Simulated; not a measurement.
# TaGe2: from a guess to a relaxed structure, part 4 of 4

The task: take a trial cell of TaGe2 to zero force and stress.

DFT PBE, scalar-relativistic, plane waves, PAW. The steps go on from the part before.

## 5. Changing settings: pseudopotentials.kind nc, pseudopotentials.accuracy standard, dr2_threshold 1.0e-06

File input.yaml:

```yaml
crystal:
  lattice:
    - [5.0081960716, 0.0, 0.0]
    - [-2.5040980358, 4.3372250252, 0.0]
    - [0.0, 0.0, 6.7988712944]
  atoms:
    - { symbol: Ta, position: [0.5, 0.0, 0.5] }
    - { symbol: Ta, position: [0.5, 0.5, 0.8333333333] }
    - { symbol: Ta, position: [0.0, 0.5, 0.1666666667] }
    - { symbol: Ge, position: [0.1642948922, 0.3285897845, 0.5] }
    - { symbol: Ge, position: [0.8357051078, 0.1642948922, 0.8333333333] }
    - { symbol: Ge, position: [0.6714102155, 0.8357051078, 0.1666666667] }
    - { symbol: Ge, position: [0.8357051078, 0.6714102155, 0.5] }
    - { symbol: Ge, position: [0.1642948922, 0.8357051078, 0.8333333333] }
    - { symbol: Ge, position: [0.3285897845, 0.1642948922, 0.1666666667] }
basis:
  ecutwfc: 420
kpoints:
  mp_grid: { grid: [12, 12, 6] }
hamiltonian:
  xc: pbe
  pseudopotentials: { kind: nc, accuracy: standard }
scf:
  occupations: { method: gaussian, width: 0.1 }
  convergence: { dr2_threshold: 1.0e-06 }
output:
  forces: true
  eigenvalues: true
  stress: true
```

The run is started by

```
$ dft run input.yaml --threads 1 --pin off --max-ram 2560MiB --backend cpu --events-out ev --progress --plain --runs-dir out
```

What it wrote, cut to the lines that bear on the results:

```text
Warning: basis.ecutwfc = 420 eV is below the records' recommended 1061.244064 eV, and the density's cutoff is lower with it unless basis.ecutrho_ratio is high enough to keep the records' density cutoff: compare with a run at a higher cutoff
Warning: scf.convergence.dr2_threshold = 1e-6 eV is looser than this run's default, which is 1e-7 eV or tighter. The error in the forces grows as the threshold's square root, so leave the key out unless less accurate forces are enough
Warning: output.stress: scf.convergence.dr2_threshold = 1e-6 eV is looser than the 9e-10 eV advised for a printed stress (1e-10 eV for each atom of the cell: 9). What an SCF threshold leaves in a stress goes as its square root, and in the free energy as the threshold itself, and one [...]
Warning: RAYON_NUM_THREADS=1 ignored (pool sized by the plan → 1); use --threads N
[...]
Free energy (F): -19200.417158 eV
[...]
E sigma→0 (E₀):  -19200.408461 eV
Entropy (-TS):   -0.017395 eV (-1.933 meV/atom)
Fermi energy:    17.106725 eV
[...]
--- Forces (eV/Å), atoms counted from 1 ---
  atom   1  Ta     0.00000000     0.00000000     0.00000000
  atom   2  Ta    -0.00000000    -0.00000000     0.00000000
  atom   3  Ta    -0.00000000     0.00000000     0.00000000
  atom   4  Ge     0.00000000     0.04909502     0.00000000
  atom   5  Ge    -0.04251754     0.02454751     0.00000000
  atom   6  Ge    -0.04251754    -0.02454751     0.00000000
  atom   7  Ge     0.00000000    -0.04909502     0.00000000
  atom   8  Ge     0.04251754    -0.02454751     0.00000000
[...]
--- Stress (GPa, compression-positive) ---
       -2.612367       0.000000       0.000000
        0.000000      -2.612367      -0.000000
        0.000000       0.000000     -11.260883
  P = ⅓ Tr σ = -5.4952 GPa (-54.952 kbar)
--- Band table (eV; the first three rows and the last of 76) ---
[...]
```

It took 72 s on 1 thread of Intel Xeon Platinum 8259CL at 2.50GHz (Skylake/Cascade Lake), shared host; peak memory 0.69 GiB.

```csv
run,ending,energy change,pressure (GPa),gap (eV),force (eV/Å),cycles,time
step 4,converged,-,0.0,0.00,0.00,-,5.3 min
variant,converged,not comparable,-5.5,0.00,0.05,8,72 s
```

A change of potentials puts the total energy on another scale; the pressure goes from 0.0 to -5.5 GPa and the largest force goes from 0.00 to 0.05 eV/Å. The cutoff is far under what these potentials recommend, so these values carry a basis error that can be large.

## 6. Summary of results

This closing draws on all 4 parts. Changes of volume or cell count from the first structure of part 1.

```
                              quantity                                                                       value
symmetry at the end (tolerance 0.05 Å)                                                space group P6_222 (No. 180)
                     conventional cell  a = 5.008 Å, b = 5.008 Å, c = 6.799 Å, α = 90.00°, β = 90.00°, γ = 120.00°
                                volume                                                               16.41 Å³/atom
              energy over the elements                                                               -0.22 eV/atom
                       gap on the mesh                                                                none (metal)
```

In words: The space group P6_222 (No. 180) is kept, and the volume per atom grows by 3.9 % from the first guess. It lies below the elements, which doesn't yet make it stable: competing phases were not computed in this session. No finished test with a distortion of lower symmetry is shown, so the end may be a saddle point. Spin-orbit coupling is left out for Ta. A measured lattice constant a of TaGe2 is 4.95 Å (a printed reference work, monograph); the calculated 5.008 Å misses it by +1.2 %. That is the cell relaxed with PBE. Against the measured lattice constant c of TaGe2, 6.74 Å (a printed reference work, monograph), the calculated 6.799 Å is off by +0.9 %. The calculation is for a static lattice.
